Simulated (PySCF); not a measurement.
# One shape, several levels: As2 (SMILES [As]#[As])

Aim: a comparison of 6 runs (M06-2X/STO-3G, PBE0/STO-3G, SVWN5/STO-3G, UMP2/STO-3G, CCSDT(Q)/STO-3G, QCISD(T)/STO-3G) of As2. Input form: a Python script.

The calculation is run with PySCF 2.14.0.

14 further runs of the same task are left out: 7 that didn't finish, 7 set aside as unsound or not needed.

**What is known from experiment.**

The values describe the free arsenic dimer and come from reference works. For the ground state, X ¹Σg⁺, the compiled equilibrium bond length is 2.103 Å [1] and the compiled harmonic frequency ωe is 429.6 cm⁻¹ [1]. Both refer to the minimum of the potential curve, so a computed bond length and harmonic frequency can be set directly beside them.

The dissociation energy is given as 3.96 eV [1], 91 kcal/mol [3] and 91.6 kcal/mol [4], the last being an old compiled value. The three agree to within 1 kcal/mol, but reference works often draw on the same measurements, so this need not be independent confirmation. The energy is that of breaking the whole triple bond, and the separated atoms have to be computed in their spin-polarised quartet ground state.

The first ionisation potential is compiled as 9.69 eV [2]. It is a difference in total energy between cation and molecule, not an orbital energy.

The enthalpy of formation of the gas from the elements is listed as 53.30 kcal/mol at 0 K [5] and 53.1 kcal/mol at 298.15 K [5]. These are old values and later evaluations are lower, so neither is a sound benchmark. The comparison would also test the description of solid arsenic, the reference state, as much as that of the molecule.

Sources

[1] a printed reference work, on molecular orbitals and spectroscopic parameters of dimers
[2] a printed reference work, on ionic radii, ionisation potentials and electron affinities
[3] a printed reference work, on polar covalent bond energies of small molecules
[4] a printed reference work, on covalent bond energies and electronegativity of elements
[5] a printed reference work, on standard thermochemical data for arsenic and barium compounds

The runs below aren't set against these values.

### 1 The molecule

The species is As2 (2 atoms), meant as a singlet with charge 0. As SMILES, `[As]#[As]`. The As1–As2 distance was set to 2.507 Å, away from the relaxed value.

Bond lengths: As1–As2 2.507 Å.

### 2 A single-point energy at M06-2X/STO-3G (run 1)

start.xyz

```xyz
2
As2
As     0.000000     0.000000    -0.415310
As     0.000000     0.000000     2.091490
```

job.py

```python
from pyscf import gto, dft

molecule = gto.Mole()
molecule.atom = 'start.xyz'
molecule.basis = 'sto-3g'
molecule.charge = 0
molecule.verbose = 3
molecule.max_memory = 1860
molecule.build()

ks = dft.RKS(molecule)
ks.xc = 'm06-2x'
ks.conv_tol = 1e-10
ks.grids.level = 5
ks.kernel()
if not ks.converged:
    ks = ks.newton().run(ks.mo_coeff, ks.mo_occ)

e_tot = ks.e_tot
print('Final energy', e_tot)
```

Launch:

```console
OMP_NUM_THREADS=1 python job.py
```

What it wrote:

```text
converged SCF energy = -4421.06501013774
Final energy -4421.065010137738
```

It took 3 s on 1 thread of Arm Neoverse V1, shared host; peak memory 0.24 GiB.

### 3 The energy at PBE0/STO-3G (run 2)

run.py

```python
from pyscf import gto, dft

mol = gto.M(
    atom='''
As     0.000000     0.000000    -0.415310
As     0.000000     0.000000     2.091490
''',
    charge=0,
    max_memory=1860,
    basis='sto-3g',
    verbose=4,
)

ks = dft.RKS(mol)
ks.xc = 'pbe0'
ks.conv_tol = 1e-10
ks.grids.level = 5
ks.kernel()
if not ks.converged:
    ks = ks.newton().run(ks.mo_coeff, ks.mo_occ)

e_tot = ks.e_tot
print('E = %.10f Eh' % e_tot)
```

Launch:

```console
OMP_NUM_THREADS=1 python run.py
```

What it wrote:

```text
PySCF version 2.14.0

[INPUT] num. atoms = 2
[INPUT] num. electrons = 66
[INPUT] charge = 0
[INPUT] spin (= nelec alpha-beta = 2S) = 0
[INPUT] symmetry False subgroup None
[INPUT] Mole.unit = angstrom
[INPUT] Symbol           X                Y                Z      unit          X                Y                Z       unit  Magmom
[INPUT]  1 As     0.000000000000   0.000000000000  -0.415310000000 AA    0.000000000000   0.000000000000  -0.784822156793 Bohr   0.0
[INPUT]  2 As     0.000000000000   0.000000000000   2.091490000000 AA    0.000000000000   0.000000000000   3.952343292267 Bohr   0.0

nuclear repulsion = 229.884307759646
number of shells = 16
number of NR pGTOs = 108
number of NR cGTOs = 36
basis = sto-3g
ecp = {}

******** <class 'pyscf.dft.rks.RKS'> ********
method = RKS
initial guess = minao
damping factor = 0
level_shift factor = 0
DIIS = <class 'pyscf.scf.diis.CDIIS'>
diis_start_cycle = 1
diis_space = 8
diis_damp = 0
SCF conv_tol = 1e-10
SCF conv_tol_grad = None
SCF max_cycles = 50
direct_scf = True
direct_scf_tol = 1e-13
XC library pyscf.dft.libxc version 7.0.0
    S. Lehtola, C. Steigemann, M. J.T. Oliveira, and M. A.L. Marques.,  SoftwareX 7, 1–5 (2018)
XC functionals = pbe0
radial grids:
    Treutler-Ahlrichs [JCP 102, 346 (1995); DOI:10.1063/1.469408] (M4) radial grids

becke partition: Becke, JCP 88, 2547 (1988); DOI:10.1063/1.454033
pruning grids: <function nwchem_prune>
grids dens level: 5
symmetrized grids: False
atomic radii adjust function: <function treutler_atomic_radii_adjust>
small_rho_cutoff = 0
Set gradient conv threshold to 1e-05
Initial guess from minao.
tot grids = 89472
init E= -4414.98360600407
  HOMO = -0.579450507460243  LUMO = -0.497622724995789  gap/eV = 2.22665
cycle= 1 E= -4420.64668987414  delta_E= -5.66  |g|= 0.251  |ddm|= 2.39
  HOMO = -0.111855386048474  LUMO = 0.0134441490708123  gap/eV = 3.40957
cycle= 2 E= -4420.6569440311  delta_E= -0.0103  |g|= 0.00919  |ddm|= 0.286
  HOMO = -0.118369315952759  LUMO = 0.00813761523686083  gap/eV = 3.44243
cycle= 3 E= -4420.65700080022  delta_E= -5.68e-05  |g|= 0.000938  |ddm|= 0.0328
  HOMO = -0.117887576846256  LUMO = 0.00848247615439226  gap/eV = 3.43870
cycle= 4 E= -4420.65700149967  delta_E= -6.99e-07  |g|= 7.15e-05  |ddm|= 0.00338
  HOMO = -0.11791007755951  LUMO = 0.00846380470184495  gap/eV = 3.43881
cycle= 5 E= -4420.65700150322  delta_E= -3.55e-09  |g|= 1.72e-06  |ddm|= 0.00021
  HOMO = -0.1179099688243  LUMO = 0.00846386345844759  gap/eV = 3.43881
cycle= 6 E= -4420.65700150322  delta_E= -4.55e-12  |g|= 1.39e-07  |ddm|= 5.31e-06
  HOMO = -0.11790996419997  LUMO = 0.00846386761955203  gap/eV = 3.43881
Extra cycle  E= -4420.65700150322  delta_E= -1.82e-12  |g|= 5.82e-08  |ddm|= 3.97e-07
converged SCF energy = -4420.65700150322
E = -4420.6570015032 Eh
```

It took 2.2 s on 1 thread of Arm Neoverse V1, shared host; peak memory 0.24 GiB.

Runs 3 to 5 aren't shown in full; the table further down has their settings and results.

### 4 A single-point energy at QCISD(T)/STO-3G (run 6)

start.xyz: that of step 2 with these lines changed.

```diff
@@ -1,3 +1,3 @@
 2
-As2
+
 As     0.000000     0.000000    -0.415310
```

job.py

```python
from pyscf import gto, cc

mol = gto.Mole()
mol.atom = 'start.xyz'
mol.verbose = 4
mol.basis = 'sto-3g'
mol.max_memory = 1860
mol.build()

hf = mol.RHF()
hf.conv_tol = 1e-10
hf.kernel()
if not hf.converged:
    hf = hf.newton().run(hf.mo_coeff, hf.mo_occ)

mycc = cc.QCISD(hf, frozen=18)
mycc.kernel()
e_t = mycc.qcisd_t()
e_final = mycc.e_tot + e_t
print('E(%s) = %.9f' % ('QCISD(T)', e_final))
```

Launch:

```console
OMP_NUM_THREADS=1 python job.py
```

What it wrote:

```text
PySCF version 2.14.0

[INPUT] num. atoms = 2
[INPUT] num. electrons = 66
[INPUT] charge = 0
[INPUT] spin (= nelec alpha-beta = 2S) = 0
[INPUT] symmetry False subgroup None
[INPUT] Mole.unit = angstrom
[INPUT] Symbol           X                Y                Z      unit          X                Y                Z       unit  Magmom
[INPUT]  1 As     0.000000000000   0.000000000000  -0.415310000000 AA    0.000000000000   0.000000000000  -0.784822156793 Bohr   0.0
[INPUT]  2 As     0.000000000000   0.000000000000   2.091490000000 AA    0.000000000000   0.000000000000   3.952343292267 Bohr   0.0

nuclear repulsion = 229.884307759646
number of shells = 16
number of NR pGTOs = 108
number of NR cGTOs = 36
basis = sto-3g
ecp = {}

******** <class 'pyscf.scf.hf.RHF'> ********
method = RHF
initial guess = minao
damping factor = 0
level_shift factor = 0
DIIS = <class 'pyscf.scf.diis.CDIIS'>
diis_start_cycle = 1
diis_space = 8
diis_damp = 0
SCF conv_tol = 1e-10
SCF conv_tol_grad = None
SCF max_cycles = 50
direct_scf = True
direct_scf_tol = 1e-13
Set gradient conv threshold to 1e-05
[... 1 set-up line as earlier in the session ...]
init E= -4411.99296329065
  HOMO = -0.55043483645748  LUMO = -0.430868269454632  gap/eV = 3.25357
cycle= 1 E= -4418.41482076183  delta_E= -6.42  |g|= 0.24  |ddm|= 2.37
  HOMO = -0.155281786069888  LUMO = 0.126709860439972  gap/eV = 7.67338
cycle= 2 E= -4418.42471154894  delta_E= -0.00989  |g|= 0.0208  |ddm|= 0.238
  HOMO = -0.160662094277941  LUMO = 0.123003728533977  gap/eV = 7.71894
cycle= 3 E= -4418.4249440419  delta_E= -0.000232  |g|= 0.00298  |ddm|= 0.0486
  HOMO = -0.161453657753182  LUMO = 0.122504306696462  gap/eV = 7.72689
cycle= 4 E= -4418.42495013351  delta_E= -6.09e-06  |g|= 0.000151  |ddm|= 0.00908
  HOMO = -0.161452654327611  LUMO = 0.122504726118679  gap/eV = 7.72687
cycle= 5 E= -4418.42495014461  delta_E= -1.11e-08  |g|= 2.45e-05  |ddm|= 0.000251
  HOMO = -0.161450016750586  LUMO = 0.122506100995446  gap/eV = 7.72684
cycle= 6 E= -4418.42495014494  delta_E= -3.3e-10  |g|= 2.49e-07  |ddm|= 5.56e-05
  HOMO = -0.161450007033586  LUMO = 0.122506107164117  gap/eV = 7.72684
cycle= 7 E= -4418.42495014494  delta_E= 9.09e-13  |g|= 5.12e-08  |ddm|= 3.59e-07
  HOMO = -0.161450007138648  LUMO = 0.122506106768172  gap/eV = 7.72684
Extra cycle  E= -4418.42495014494  delta_E= 2.73e-12  |g|= 1.56e-08  |ddm|= 6.92e-08
converged SCF energy = -4418.42495014494

******** <class 'pyscf.cc.qcisd.QCISD'> ********
QCISD nocc = 15, nmo = 18
frozen orbitals 18
max_cycle = 50
direct = 0
conv_tol = 1e-07
conv_tol_normt = 1e-05
diis_space = 6
diis_start_cycle = 0
diis_start_energy_diff = 1e+09
Init t2, MP2 energy = -4418.64447841614  E_corr(MP2) -0.21952827120326
Init E_corr(QCISD) = -0.21952827120326
cycle = 1  E_corr(QCISD) = -0.131610492442253  dE = 0.0879177788  norm(t1,t2) = 0.133703
cycle = 2  E_corr(QCISD) = -0.184425568746059  dE = -0.0528150763  norm(t1,t2) = 0.124199
cycle = 3  E_corr(QCISD) = -0.167239206361925  dE = 0.0171863624  norm(t1,t2) = 0.0355142
cycle = 4  E_corr(QCISD) = -0.190840021209136  dE = -0.0236008148  norm(t1,t2) = 0.0491951
cycle = 5  E_corr(QCISD) = -0.19529065977154  dE = -0.00445063856  norm(t1,t2) = 0.0155168
cycle = 6  E_corr(QCISD) = -0.19494897180385  dE = 0.000341687968  norm(t1,t2) = 0.00553136
cycle = 7  E_corr(QCISD) = -0.196126461252218  dE = -0.00117748945  norm(t1,t2) = 0.00234652
cycle = 8  E_corr(QCISD) = -0.196208053178632  dE = -8.15919264e-05  norm(t1,t2) = 0.000349597
cycle = 9  E_corr(QCISD) = -0.196213671363923  dE = -5.61818529e-06  norm(t1,t2) = 0.000117152
cycle = 10  E_corr(QCISD) = -0.196209953983623  dE = 3.7173803e-06  norm(t1,t2) = 4.03136e-05
cycle = 11  E_corr(QCISD) = -0.196211728241937  dE = -1.77425831e-06  norm(t1,t2) = 1.33331e-05
cycle = 12  E_corr(QCISD) = -0.196212299505795  dE = -5.71263857e-07  norm(t1,t2) = 5.21667e-06
cycle = 13  E_corr(QCISD) = -0.196212791332085  dE = -4.9182629e-07  norm(t1,t2) = 1.38389e-06
cycle = 14  E_corr(QCISD) = -0.196212790238608  dE = 1.09347745e-09  norm(t1,t2) = 8.25826e-07
QCISD converged
E(QCISD) = -4418.621162935177  E_corr = -0.1962127902386076
QCISD(T) correction = -0.00159891602556427
E(QCISD(T)) = -4418.622761851
```

Wall time 0.95 s (1 thread of Arm Neoverse V1, shared host); peak memory 0.12 GiB.

### 5 The series

```csv
run,level,integration grid,frozen core orbitals,energy (Eh),dipole moment (D) of the reference,HOMO energy (eV),LUMO energy (eV),wall time
1,M06-2X/STO-3G,5,–,-4421.065010,0.00,-3.95,1.03,3 s
2,PBE0/STO-3G,5,–,-4420.657002,0.00,-3.21,0.23,2.2 s
3,SVWN5/STO-3G,5,–,-4414.108946,0.00,-2.49,-0.49,1.4 s
4,UMP2/STO-3G,–,18,-4418.590773,0.00,-6.18,6.24,1 s
5,CCSDT(Q)/STO-3G,–,18,-4418.627516,0.00,-4.39,3.33,12 s
6,QCISD(T)/STO-3G,–,18,-4418.622762,0.00,-4.39,3.33,0.95 s
```

### 6 Summary of results

| quantity | value |
| --- | --- |
| run 6: total energy | -4418.62276 Eh |
| run 6: dipole moment (Hartree–Fock density) | 0.00 D |
| run 6: HOMO energy (Hartree–Fock orbitals) | -4.39 eV |
| run 6: LUMO energy (Hartree–Fock orbitals) | 3.33 eV |
| run 6: HOMO–LUMO gap (Hartree–Fock orbitals) | 7.73 eV |
| run 6: correlation energy (18 core orbitals frozen) | -197.8 mEh |
| run 6: (T) correction | -1.60 mEh |
| run 6: T1 diagnostic | 0.004 |

What this shows: Over runs 1, 2, 3 the HOMO–LUMO gap runs from 2.00 eV (SVWN5/STO-3G) to 4.98 eV (M06-2X/STO-3G). Totals of different functionals can't be ranked against each other. In runs 1, 2, 3, 4, 5, 6 the basis is minimal, so the values are rough. Spin contamination of the reference: run 4 ⟨S²⟩ = 1.94. Where it is this large, the reference is a mixture of spin states, and values that rest on it are in doubt. All runs together took 21 s, the longest 12 s.
